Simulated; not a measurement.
**AlN: a relaxation**

Aim: for AlN, find the bulk's equilibrium cell, then relax bulk GaN.

Method: DFT r2SCAN, scalar-relativistic, plane waves, PAW.

3 further runs of the same task are left out: 2 that didn't finish, 1 set aside as unsound or not needed.

**Experimental background.**

A printed reference work, monograph reports, for a bulk crystal of AlN: lattice constant a 3.11197 ± 0.00002 Å.

From “Self-assembly of well-separated AlN nanowires directly on sputtered metallic TiN films”, 2019, arxiv:1910.07391, for a bulk crystal of AlN: lattice constant c 4.9808 Å.

The runs below are set against these values where they give the same quantity.

## 1. The structure to begin with

It takes space group P6_3mc (No. 186, hexagonal). The conventional cell has a = 3.129 Å, b = 3.129 Å, c = 5.017 Å, α = 90.00°, β = 90.00°, γ = 120.00°. Al (site symmetry 3m) has 4 N at 1.90 to 1.91 Å as nearest neighbours. Around N (site symmetry 3m) lie 4 Al at 1.90 to 1.91 Å.

Coordinates:

```cif
data_structure
_symmetry_space_group_name_H-M 'P 1'
_symmetry_Int_Tables_number 1
_cell_length_a 3.1286
_cell_length_b 3.1286
_cell_length_c 5.0170
_cell_angle_alpha 90.000
_cell_angle_beta 90.000
_cell_angle_gamma 120.000
_cell_volume 42.53
loop_
_atom_site_label
_atom_site_type_symbol
_atom_site_fract_x
_atom_site_fract_y
_atom_site_fract_z
_atom_site_occupancy
Al1 Al 0.66667 0.33333 0.49929 1
Al2 Al 0.33333 0.66667 0.99929 1
N1 N 0.66667 0.33333 0.88071 1
N2 N 0.33333 0.66667 0.38071 1
```

Source of the structure: the Materials Project (structure only).

## 2. A first look at the start

Contents of input.yaml:

```yaml
crystal:
  lattice:
    - [3.12858814, 0.0, 0.0]
    - [-1.56429407, 2.7094368, 0.0]
    - [0.0, 0.0, 5.016955]
  atoms:
    - { symbol: Al, position: [0.66666667, 0.33333333, 0.499287] }
    - { symbol: Al, position: [0.33333333, 0.66666667, 0.999287] }
    - { symbol: "N", position: [0.66666667, 0.33333333, 0.880713] }
    - { symbol: "N", position: [0.33333333, 0.66666667, 0.380713] }
basis:
  ecutwfc: 500
kpoints:
  mp_grid: { grid: [6, 6, 4] }
hamiltonian:
  xc: r2scan
scf:
  occupations: { method: gaussian, width: 0.1 }
output:
  forces: true
  stress: true
  eigenvalues: true
```

Started as:

```sh
> dft run input.yaml --threads 8 --pin off --max-ram 20480MiB --backend cpu --events-out ev --progress --plain --runs-dir out
```

Standard output, cut to the lines that bear on the results:

```text
Warning: RAYON_NUM_THREADS=8 ignored (pool sized by the plan → 8); use --threads N
[...]
Pseudopotentials: kind: paw
Pseudopotential: Al, paw, valence charge 3, recommended cutoff 500 eV (meta_gga), Al.paw
Pseudopotential: N, paw, valence charge 5, recommended cutoff 500 eV (meta_gga), N.paw
Functional definition: r2SCAN
[...]
Crystal: 4 atoms, lattice volume = 42.527 Å³
Basis set: ecut = 500 eV, 1087 PW (Γ), exchange–correlation on 96×96×160 points (64 copies of the dense FFT grid, shifted against one another)
Bands: 12, of which v1, the nominal top of the filled ones, is band 8 counted from 1 (7 counted from 0)
Symmetry: 12 space group operations
Space group: P63mc (ITA 186), of the structure as read, at distance tolerance 3.5e-5 Å
k-points: 21 of 144 (time reversal used)
[...]
SCF iter   1: F=—  HF=-1856.819215 eV  |F-HF|=—  |Δ(HF+E_count)|=         —  Δρ=6.57e-3  dr2=1.84e-2  dr2_τ=2.97e-1  ethr=1.77e-3  ⟨swp⟩=5.2  Hψ=1604  notcnv=0
[...]
SCF iter   7: F=-1856.956608 eV  HF=-1856.956608 eV  |F-HF|=5.25e-9  |Δ(HF+E_count)|=   4.02e-9  Δρ=4.53e-6  dr2=1.04e-8  dr2_τ=2.64e-10  ethr=6.25e-10  ⟨swp⟩=4.0  Hψ=769  notcnv=0
[...]
SCF converged after 7 iterations
Free energy (F): -1856.956608 eV
[...]
E sigma→0 (E₀):  -1856.956608 eV
Fermi energy:    9.039169 eV
[...]
--- Forces (eV/Å), atoms counted from 1 ---
  atom   1  Al     0.00000000    -0.00000000     0.00322934
  atom   2  Al     0.00000000     0.00000000     0.00322934
  atom   3  N      0.00000000     0.00000000    -0.00340445
  atom   4  N     -0.00000000     0.00000000    -0.00340445
[...]
--- Stress (GPa, compression-positive) ---
       -4.430168       0.000000      -0.000000
        0.000000      -4.430168       0.000000
       -0.000000       0.000000      -4.306220
  P = ⅓ Tr σ = -4.3889 GPa (-43.889 kbar)
--- Band table (eV; the first three rows and the last of 21) ---
  k-point 0: bands = ["-9.1500", "-7.1042", "0.7281", "5.8303", "5.8303", "6.4860", "6.4860", "6.6968", "11.3815", "14.0363", "18.1106", "18.5975"]
[...]
```

Wall time 1 s (8 threads of Arm Neoverse V2, shared host); peak memory 0.41 GiB.

Read-out: pressure -4.4 GPa, largest force 0.00 eV/Å, gap on this mesh 4.68 eV. The gap decides the next run's mesh: 12×12×6 points and a smearing of 0.02 eV.

## 3. Relaxing cell and atoms

input.yaml: that of step 2 with these lines changed.

```diff
@@ -13,3 +13,3 @@
 kpoints:
-  mp_grid: { grid: [6, 6, 4] }
+  mp_grid: { grid: [12, 12, 6] }
 hamiltonian:
@@ -17,3 +17,3 @@
 scf:
-  occupations: { method: gaussian, width: 0.1 }
+  occupations: { method: gaussian, width: 0.02 }
 output:
@@ -22 +22,6 @@
   eigenvalues: true
+relax:
+  adjacent_minimum: "off"
+  f_tol: 0.005
+  max_steps: 80
+  cell: { stress_tol: 0.05 }
```

Started as:

```sh
> dft run input.yaml --threads 8 --pin off --max-ram 20480MiB --backend cpu --events-out ev --progress --plain --runs-dir out
```

Standard output:

```text
Warning: RAYON_NUM_THREADS=8 ignored (pool sized by the plan → 8); use --threads N
Engine: dft, aarch64-unknown-linux-gnu
Pseudopotentials: kind: paw
Pseudopotential: Al, paw, valence charge 3, recommended cutoff 500 eV (meta_gga), Al.paw
Pseudopotential: N, paw, valence charge 5, recommended cutoff 500 eV (meta_gga), N.paw
Functional definition: r2SCAN
  parameter k0 = 0.174
  parameter k1 = 0.065
  parameter a1 = 4.9479
  exchange = r2scan_x(k0 = k0, k1 = k1, a1 = a1)
  correlation = r2scan_c
Crystal: 4 atoms, lattice volume = 42.527 Å³
Basis set: ecut = 500 eV, 1087 PW (Γ), exchange–correlation on 96×96×160 points (64 copies of the dense FFT grid, shifted against one another)
Bands: 12, of which v1, the nominal top of the filled ones, is band 8 counted from 1 (7 counted from 0)
Symmetry: 12 space group operations
Space group: P63mc (ITA 186), of the structure as read, at distance tolerance 3.5e-5 Å
k-points: 76 of 864 (time reversal used)
Non-local potential: Al, projectors of the file, l = 0: 2, l = 1: 2, l = 2: 1
Non-local potential: N, projectors of the file, l = 0: 2, l = 1: 2, l = 2: 1
PAW form: soft (Blöchl's): semilocal exchange-correlation on the pseudo side does not see the compensation charge
PAW frozen core: Al, regenerated for the run's functional (the file was generated under x = pbe(κ = 0.804, μ = 0.2195149727645171), c = pbe(β = 0.06672455060314922))
PAW frozen core: N, regenerated for the run's functional (the file was generated under x = pbe(κ = 0.804, μ = 0.2195149727645171), c = pbe(β = 0.06672455060314922))
PAW one-centre angular grid: Al, 302 points (default); XC on 160 Gauss nodes
PAW one-centre angular grid: N, 302 points (default); XC on 160 Gauss nodes
Initial density: superposition of atomic densities (neutral atoms: chi_scale 0, normalization atom), corrected by the library's trained network
Initial wavefunctions: pseudopotential atomic-orbital guess
Functional: x = r2scan, c = r2scan; τ floored in thin density (d = 2e-4 eV/Å³)
SCF iter   1: F=—  HF=-1856.820360 eV  |F-HF|=—  |Δ(HF+E_count)|=         —  Δρ=6.55e-3  dr2=1.82e-2  dr2_τ=2.96e-1  ethr=1.77e-3  ⟨swp⟩=6.3  Hψ=6240  notcnv=0
preconditioner: auto → none  [insulator: Δε(μ)=4.592 eV  Ē_g=14.056 eV  σ=0.020 eV  W_gap=1.00  n_scr=2 (ndim 8)  ℏωp=22.8 eV  f_vac=0.000  D(μ)=0.00/eV (n_scr^D=0)  ε∞_Penn≈3.6]
SCF iter   2: F=—  HF=-1856.958048 eV  |F-HF|=—  |Δ(HF+E_count)|=   1.38e-1  Δρ=4.50e-3  dr2=3.86e-3  dr2_τ=3.10e-4  ethr=1.13e-4  ⟨swp⟩=3.0  Hψ=2719  notcnv=0
SCF iter   3: F=—  HF=-1856.957707 eV  |F-HF|=—  |Δ(HF+E_count)|=   3.40e-4  Δρ=7.36e-4  dr2=1.78e-4  dr2_τ=6.60e-5  ethr=2.41e-5  ⟨swp⟩=2.0  Hψ=1216  notcnv=0
SCF iter   4: F=—  HF=-1856.957687 eV  |F-HF|=—  |Δ(HF+E_count)|=   1.99e-5  Δρ=2.09e-4  dr2=2.01e-5  dr2_τ=1.14e-6  ethr=1.11e-6  ⟨swp⟩=2.0  Hψ=1432  notcnv=0
SCF iter   5: F=—  HF=-1856.957682 eV  |F-HF|=—  |Δ(HF+E_count)|=   5.35e-6  Δρ=3.58e-5  dr2=6.20e-7  dr2_τ=8.27e-8  ethr=1.26e-7  ⟨swp⟩=2.0  Hψ=1440  notcnv=0
SCF iter   6: F=—  HF=-1856.957682 eV  |F-HF|=—  |Δ(HF+E_count)|=   8.64e-8  Δρ=1.62e-5  dr2=1.33e-7  dr2_τ=2.79e-9  ethr=6.25e-10  ⟨swp⟩=5.2  Hψ=4646  notcnv=0
SCF iter   7: F=-1856.957682 eV  HF=-1856.957682 eV  |F-HF|=5.94e-9  |Δ(HF+E_count)|=   5.59e-9  Δρ=4.79e-6  dr2=1.17e-8  dr2_τ=2.96e-10  ethr=6.25e-10  ⟨swp⟩=4.0  Hψ=2814  notcnv=0
SCF 1 converged in 7 iterations: F = -1856.957682 eV  dr2 = 1.17e-8
relax step   1: F+E_penalty+E_count = -1856.95768220 eV  Δ(F+E_penalty+E_count) = +0.000e0 eV  max|allowed force component| = 4.197e-3 eV/Å  Δτ_max = 0.0000 Å  P = -4.385 GPa  Ω = 42.527 Å³  (7 SCF iters, dr2 threshold 1.00e-7 eV, accepted)
Crystal: 4 atoms, lattice volume = 42.044 Å³
Initial density: handed on by an earlier stage of this run
Initial wavefunctions: those handed on with the density
iter 1 solved again at ethr=1.73e-5 eV; its pass at ethr=3.10e-3 eV (dr2=2.77e-3 eV) is discarded
SCF iter   1: F=—  HF=-1856.967666 eV  |F-HF|=—  |Δ(HF+E_count)|=         —  Δρ=2.40e-3  dr2=2.79e-3  dr2_τ=1.41e-3  ethr=1.73e-5  ⟨swp⟩=1.0  Hψ=5870  notcnv=0
preconditioner: auto → none  [insulator: Δε(μ)=4.800 eV  Ē_g=14.116 eV  σ=0.020 eV  W_gap=1.00  n_scr=2 (ndim 8)  ℏωp=22.9 eV  f_vac=0.000  D(μ)=0.00/eV (n_scr^D=0)  ε∞_Penn≈3.6]
SCF iter   2: F=—  HF=-1856.967652 eV  |F-HF|=—  |Δ(HF+E_count)|=   1.41e-5  Δρ=8.48e-4  dr2=1.62e-4  dr2_τ=1.19e-4  ethr=1.73e-5  ⟨swp⟩=2.0  Hψ=1792  notcnv=0
SCF iter   3: F=—  HF=-1856.967631 eV  |F-HF|=—  |Δ(HF+E_count)|=   2.09e-5  Δρ=2.56e-4  dr2=2.10e-5  dr2_τ=1.18e-6  ethr=1.01e-6  ⟨swp⟩=2.1  Hψ=1378  notcnv=0
SCF iter   4: F=—  HF=-1856.967631 eV  |F-HF|=—  |Δ(HF+E_count)|=   3.13e-7  Δρ=5.44e-5  dr2=8.38e-7  dr2_τ=8.81e-8  ethr=1.31e-7  ⟨swp⟩=2.0  Hψ=1520  notcnv=0
SCF iter   5: F=-1856.967631 eV  HF=-1856.967631 eV  |F-HF|=2.45e-8  |Δ(HF+E_count)|=   1.78e-7  Δρ=1.05e-5  dr2=3.95e-8  dr2_τ=2.00e-9  ethr=2.50e-9  ⟨swp⟩=5.0  Hψ=4239  notcnv=0
SCF 2 converged in 5 iterations: F = -1856.967631 eV  dr2 = 3.95e-8
relax step   2: F+E_penalty+E_count = -1856.96763097 eV  Δ(F+E_penalty+E_count) = -9.949e-3 eV  max|allowed force component| = 9.890e-5 eV/Å  Δτ_max = 0.0001 Å  P = -2.124 GPa  Ω = 42.044 Å³  energy of the carried Pulay correction = +1.121e-4 eV  (5 SCF iters, dr2 threshold 4.00e-7 eV, accepted)
Crystal: 4 atoms, lattice volume = 41.600 Å³
iter 1 solved again at ethr=1.50e-5 eV; its pass at ethr=3.10e-3 eV (dr2=2.40e-3 eV) is discarded
SCF iter   1: F=—  HF=-1856.970647 eV  |F-HF|=—  |Δ(HF+E_count)|=         —  Δρ=2.25e-3  dr2=2.42e-3  dr2_τ=1.23e-3  ethr=1.50e-5  ⟨swp⟩=1.0  Hψ=5879  notcnv=0
preconditioner: auto → none  [insulator: Δε(μ)=4.894 eV  Ē_g=14.202 eV  σ=0.020 eV  W_gap=1.00  n_scr=2 (ndim 8)  ℏωp=23.0 eV  f_vac=0.000  D(μ)=0.00/eV (n_scr^D=0)  ε∞_Penn≈3.6]
SCF iter   2: F=—  HF=-1856.970630 eV  |F-HF|=—  |Δ(HF+E_count)|=   1.67e-5  Δρ=7.83e-4  dr2=1.35e-4  dr2_τ=1.02e-4  ethr=1.50e-5  ⟨swp⟩=2.0  Hψ=1792  notcnv=0
SCF iter   3: F=—  HF=-1856.970614 eV  |F-HF|=—  |Δ(HF+E_count)|=   1.64e-5  Δρ=2.39e-4  dr2=1.78e-5  dr2_τ=1.03e-6  ethr=8.42e-7  ⟨swp⟩=2.1  Hψ=1383  notcnv=0
SCF iter   4: F=—  HF=-1856.970614 eV  |F-HF|=—  |Δ(HF+E_count)|=   1.77e-7  Δρ=5.08e-5  dr2=6.96e-7  dr2_τ=7.49e-8  ethr=1.11e-7  ⟨swp⟩=2.0  Hψ=1520  notcnv=0
SCF iter   5: F=-1856.970614 eV  HF=-1856.970614 eV  |F-HF|=1.99e-8  |Δ(HF+E_count)|=   1.43e-7  Δρ=9.70e-6  dr2=3.25e-8  dr2_τ=1.68e-9  ethr=2.50e-9  ⟨swp⟩=5.0  Hψ=4246  notcnv=0
SCF 3 converged in 5 iterations: F = -1856.970614 eV  dr2 = 3.25e-8
relax step   3: F+E_penalty+E_count = -1856.97061375 eV  Δ(F+E_penalty+E_count) = -2.983e-3 eV  max|allowed force component| = 2.463e-3 eV/Å  Δτ_max = 0.0002 Å  P = +0.067 GPa  Ω = 41.600 Å³  energy of the carried Pulay correction = +2.164e-4 eV  (5 SCF iters, dr2 threshold 4.00e-7 eV, accepted)
Crystal: 4 atoms, lattice volume = 41.613 Å³
iter 1 solved again at ethr=1.76e-8 eV; its pass at ethr=3.10e-3 eV (dr2=2.82e-6 eV) is discarded
SCF iter   1: F=—  HF=-1856.970614 eV  |F-HF|=—  |Δ(HF+E_count)|=         —  Δρ=7.80e-5  dr2=2.84e-6  dr2_τ=1.30e-6  ethr=1.76e-8  ⟨swp⟩=1.0  Hψ=5620  notcnv=0
preconditioner: auto → none  [insulator: Δε(μ)=4.880 eV  Ē_g=14.180 eV  σ=0.020 eV  W_gap=1.00  n_scr=2 (ndim 8)  ℏωp=23.0 eV  f_vac=0.000  D(μ)=0.00/eV (n_scr^D=0)  ε∞_Penn≈3.6]
SCF iter   2: F=—  HF=-1856.970614 eV  |F-HF|=—  |Δ(HF+E_count)|=   1.72e-7  Δρ=2.58e-5  dr2=1.53e-7  dr2_τ=1.18e-7  ethr=1.76e-8  ⟨swp⟩=2.0  Hψ=1483  notcnv=0
SCF iter   3: F=—  HF=-1856.970614 eV  |F-HF|=—  |Δ(HF+E_count)|=   2.50e-8  Δρ=7.56e-6  dr2=1.76e-8  dr2_τ=9.42e-10  ethr=8.68e-11  ⟨swp⟩=4.1  Hψ=3114  notcnv=0
SCF iter   4: F=-1856.970614 eV  HF=-1856.970614 eV  |F-HF|=5.09e-10  |Δ(HF+E_count)|=  8.94e-10  Δρ=1.58e-6  dr2=7.28e-10  dr2_τ=7.35e-11  ethr=8.68e-11  ⟨swp⟩=4.0  Hψ=2678  notcnv=0
SCF 4 converged in 4 iterations: F = -1856.970614 eV  dr2 = 7.28e-10
relax step   4: F+E_penalty+E_count = -1856.97061362 eV  Δ(F+E_penalty+E_count) = +1.338e-7 eV  max|allowed force component| = 1.289e-3 eV/Å  Δτ_max = 0.0000 Å  P = -0.002 GPa  Ω = 41.613 Å³  energy of the carried Pulay correction = +2.132e-4 eV  (4 SCF iters, dr2 threshold 1.39e-8 eV, accepted)
Initial wavefunctions: pseudopotential atomic-orbital guess (no wavefunctions were taken with the density)
iter 1 solved again at ethr=7.28e-9 eV; its pass at ethr=3.10e-3 eV (dr2=1.16e-6 eV) is discarded
SCF iter   1: F=—  HF=-1856.970382 eV  |F-HF|=—  |Δ(HF+E_count)|=         —  Δρ=3.83e-5  dr2=5.74e-8  dr2_τ=1.85e-7  ethr=7.28e-9  ⟨swp⟩=3.4  Hψ=9083  notcnv=0
SCF iter   2: F=—  HF=-1856.970383 eV  |F-HF|=—  |Δ(HF+E_count)|=   1.68e-7  Δρ=1.91e-5  dr2=1.44e-8  dr2_τ=2.05e-8  ethr=3.59e-10  ⟨swp⟩=2.9  Hψ=1522  notcnv=0
SCF iter   3: F=—  HF=-1856.970383 eV  |F-HF|=—  |Δ(HF+E_count)|=   5.00e-8  Δρ=3.42e-6  dr2=3.49e-9  dr2_τ=5.24e-10  ethr=9.00e-11  ⟨swp⟩=2.0  Hψ=1520  notcnv=0
SCF iter   4: F=-1856.970383 eV  HF=-1856.970383 eV  |F-HF|=7.34e-11  |Δ(HF+E_count)|=  2.25e-10  Δρ=6.01e-7  dr2=3.03e-11  dr2_τ=1.71e-11  ethr=1.00e-12  ⟨swp⟩=3.3  Hψ=3969  notcnv=0
SCF 5 converged in 4 iterations: F = -1856.970383 eV  dr2 = 3.03e-11
relax step   5: F+E_penalty+E_count = -1856.97038266 eV  Δ(F+E_penalty+E_count) = +2.310e-4 eV  max|allowed force component| = 1.293e-3 eV/Å  Δτ_max = 0.0000 Å  P = +0.003 GPa  Ω = 41.613 Å³  stress off target by 6.94e-3 GPa  SCF on the basis re-selected at this cell (its energy is not comparable with the rows above)  (4 SCF iters)
basis re-selected at this cell: Δ(F+E_penalty+E_count) = +2.310e-4 eV, ΔP = +0.005 GPa vs the last step (what re-selecting the basis moved, of the pressure what is left beyond the Pulay correction that the steps carried, after the strain that the cell walked since its last selection, with what the two solves' SCF thresholds leave and, on support functions, any second-order correction that the steps lacked; it is no measure of the basis error at this ecutwfc). This SCF's stress stands 6.94e-3 GPa from its target on what of the cell is left free (relax.cell.stress_tol is 5.00e-2 GPa) and its largest allowed force component is 1.29e-3 eV/Å (relax.f_tol is 5.00e-3 eV/Å): within both
SCF converged after 4 iterations
Free energy (F): -1856.970383 eV
Harris-Foulkes:  -1856.970383 eV  (|F-HF|=7.34e-11)
Internal energy: -1856.970383 eV  (E = F + TS)
E sigma→0 (E₀):  -1856.970383 eV
Fermi energy:    9.368373 eV
--- Per-component energies (eV) ---
  E_band       = 23.146404
  E_kinetic    = 321.366981
  E_local      = -448.700655  (includes V_loc(G=0)·N_el)
  E_nonlocal   = 108.522663
  E_hartree    = 157.350851
  E_xc         = -197.824421
  E_vxc        = -238.489162  (∫ρ·V_xc dr)
  E_paw        = -1204.935817  (= ΣΔE_a)
  E_vpaw       = -47.058240  (= ΣTr[D̂ρ^β])
  E_aug_tail   = 0.000038  (compensation charges beyond the density's cutoff)
  E_vtau       = 12.803051  (kinetic-family band-sum trace: ∫τ·v_τ [+ j·A + Jᵃ·Aᵃ] dr)
  E_ewald      = -592.570678
  E_core_change = -0.179345  (= ΣΔE_core)
  E_smearing   = -0.000000  (= −TS)
  E_closure    = -0.000000  (closes the sum)
  Σ components = -1856.970383   (vs F -1856.970383, Δ=0.00e0)
--- Forces (eV/Å), atoms counted from 1 ---
  atom   1  Al    -0.00000000    -0.00000000    -0.00136398
  atom   2  Al     0.00000000     0.00000000    -0.00136398
  atom   3  N     -0.00000000     0.00000000     0.00122210
  atom   4  N      0.00000000    -0.00000000     0.00122210
  max |Σ_I F_I| component: 2.84e-4 eV/Å
--- Stress (GPa, compression-positive) ---
        0.001231       0.000000      -0.000000
        0.000000       0.001231       0.000000
       -0.000000       0.000000       0.006944
  P = ⅓ Tr σ = 0.0031 GPa (0.031 kbar)
--- Band table (eV; the first three rows and the last of 76) ---
  k-point 0: bands = ["-9.0530", "-6.9388", "0.8597", "6.0432", "6.0432", "6.7057", "6.7057", "6.9284", "11.8084", "14.4555", "18.5289", "18.9814"]
  k-point 1: bands = ["-8.9461", "-7.1372", "1.2289", "6.0852", "6.0852", "6.3308", "6.6589", "6.6589", "12.3023", "14.5145", "18.3454", "18.9420"]
  k-point 2: bands = ["-8.6374", "-7.6159", "2.2085", "5.0219", "6.2017", "6.2017", "6.5328", "6.5328", "13.2893", "14.5421", "18.0608", "18.9854"]
  k-point 75: bands = ["-6.5479", "-6.5479", "2.0599", "2.0599", "3.0080", "3.0080", "6.1151", "6.1151", "15.0785", "15.0785", "15.5724", "15.5724"]
--- Relaxed structure (4 steps of the walk, 4 accepted, 1 SCFs on fresh bases) ---
  F+E_penalty+E_count = -1856.97038266 eV   max|allowed force component| = 1.293e-3 eV/Å   (the final SCF, on the basis selected at the relaxed cell)
  cell:  # Å, volume = 41.6134 Å³
    - [3.10669705227044, 4.0506641673910347e-19, 8.47944541767309e-19]
    - [-1.55334852613522, 2.690478569128433, -4.2397227088365633e-19]
    - [1.3597506043762201e-18, -1.3840809369244905e-33, 4.978573931416486]
  atoms:
    - { symbol: Al, position: [0.6666666666666666, 0.3333333333333333, 0.49920499186702594] }
    - { symbol: Al, position: [0.3333333333333333, 0.6666666666666666, 0.9992049918670262] }
    - { symbol: N, position: [0.6666666666666666, 0.3333333333333333, 0.8807950081329737] }
    - { symbol: N, position: [0.3333333333333333, 0.6666666666666666, 0.3807950081329739] }
```

It took 5 s on 8 threads of Arm Neoverse V2, shared host; peak memory 0.52 GiB.

Relaxation path:

```
step  energy from step 1 (eV/cell)  largest force component (eV/Å)  pressure (GPa)  volume (Å³)
   1                        0.0000                          0.0042           -4.39        42.53
   2                       -0.0099                          0.0001           -2.12        42.04
   3                       -0.0129                          0.0025            0.07        41.60
   4                       -0.0129                          0.0013            0.00        41.61
   5                       -0.0127                          0.0013            0.00        41.61
```

Step 1 is the start. Step 5 repeats the geometry before it on a plane-wave basis chosen anew for that cell, so its energy need not be comparable with the rows above.

|  | before | after | change |
| --- | --- | --- | --- |
| a (Å) | 3.129 | 3.107 | -0.7 % |
| b (Å) | 3.129 | 3.107 | -0.7 % |
| c (Å) | 5.017 | 4.979 | -0.8 % |
| volume (Å³/atom) | 10.63 | 10.40 | -2.1 % |
| shortest distance (Å) | 1.902 | 1.888 | -0.7 % |
| space group (0.01 Å) | P6_3mc | P6_3mc | same |

Forces and stress were held to the start's 12 operations: a distortion of lower symmetry was not tested.

## 4. The film's bulk: GaN

The structure is hexagonal, space group P6_3mc (No. 186). The conventional cell has a = 3.189 Å, b = 3.189 Å, c = 5.192 Å, α = 90.00°, β = 90.00°, γ = 120.00°. Around Ga (site symmetry 3m) lie 4 N at 1.95 to 1.96 Å. N (site symmetry 3m) has 4 Ga at 1.95 to 1.96 Å as nearest neighbours.

## 5. Probe: one point at the start (GaN)

Contents of input.yaml:

```yaml
crystal:
  lattice:
    - [3.1889304, 0.0, 0.0]
    - [-1.5944652, 2.76169474, 0.0]
    - [0.0, 0.0, 5.19235725]
  atoms:
    - { symbol: Ga, position: [0.66666667, 0.33333333, 0.49908371] }
    - { symbol: Ga, position: [0.33333333, 0.66666667, 0.99908371] }
    - { symbol: "N", position: [0.66666667, 0.33333333, 0.87591629] }
    - { symbol: "N", position: [0.33333333, 0.66666667, 0.37591629] }
basis:
  ecutwfc: 500
kpoints:
  mp_grid: { grid: [6, 6, 4] }
hamiltonian:
  xc: r2scan
scf:
  occupations: { method: gaussian, width: 0.1 }
output:
  forces: true
  stress: true
  eigenvalues: true
```

Started as:

```sh
> dft run input.yaml --threads 8 --pin off --max-ram 20480MiB --backend cpu --events-out ev --progress --plain --runs-dir out
```

Standard output, cut to the lines that bear on the results:

```text
Warning: RAYON_NUM_THREADS=8 ignored (pool sized by the plan → 8); use --threads N
[...]
Pseudopotentials: kind: paw
Pseudopotential: Ga, paw, valence charge 13, recommended cutoff 500 eV (meta_gga), Ga.paw
Pseudopotential: N, paw, valence charge 5, recommended cutoff 500 eV (meta_gga), N.paw
Functional definition: r2SCAN
[...]
Crystal: 4 atoms, lattice volume = 45.728 Å³
Basis set: ecut = 500 eV, 1141 PW (Γ), exchange–correlation on 96×96×160 points (64 copies of the dense FFT grid, shifted against one another)
Bands: 22, of which v1, the nominal top of the filled ones, is band 18 counted from 1 (17 counted from 0)
Symmetry: 12 space group operations
Space group: P63mc (ITA 186), of the structure as read, at distance tolerance 3.6e-5 Å
k-points: 21 of 144 (time reversal used)
[...]
SCF iter   1: F=—  HF=-8352.707840 eV  |F-HF|=—  |Δ(HF+E_count)|=         —  Δρ=1.25e-2  dr2=2.70e-2  dr2_τ=1.89e-1  ethr=1.77e-3  ⟨swp⟩=4.8  Hψ=1822  notcnv=0
[...]
SCF iter   8: F=-8352.769831 eV  HF=-8352.769831 eV  |F-HF|=1.49e-8  |Δ(HF+E_count)|=   2.24e-8  Δρ=7.60e-6  dr2=2.62e-8  dr2_τ=4.27e-10  ethr=2.78e-10  ⟨swp⟩=4.0  Hψ=1419  notcnv=0
[...]
SCF converged after 8 iterations
Free energy (F): -8352.769831 eV
[...]
E sigma→0 (E₀):  -8352.769831 eV
Fermi energy:    10.565187 eV
[...]
--- Forces (eV/Å), atoms counted from 1 ---
  atom   1  Ga     0.00000000     0.00000000     0.00115261
  atom   2  Ga     0.00000000    -0.00000000     0.00115261
  atom   3  N      0.00000000     0.00000000    -0.00113970
  atom   4  N      0.00000000    -0.00000000    -0.00113970
[...]
--- Stress (GPa, compression-positive) ---
       -1.049137       0.000000       0.000000
        0.000000      -1.049137       0.000000
        0.000000       0.000000      -1.069455
  P = ⅓ Tr σ = -1.0559 GPa (-10.559 kbar)
--- Band table (eV; the first three rows and the last of 21) ---
[... band rows left out ...]
[...]
```

It took 0.89 s on 8 threads of Arm Neoverse V2, shared host; peak memory 0.46 GiB.

Read-out: pressure -1.1 GPa, largest force 0.00 eV/Å, gap on this mesh 2.31 eV. The gap decides the next run's mesh: 12×12×6 points and a smearing of 0.02 eV.

(Part 1 of 2 ends here.)
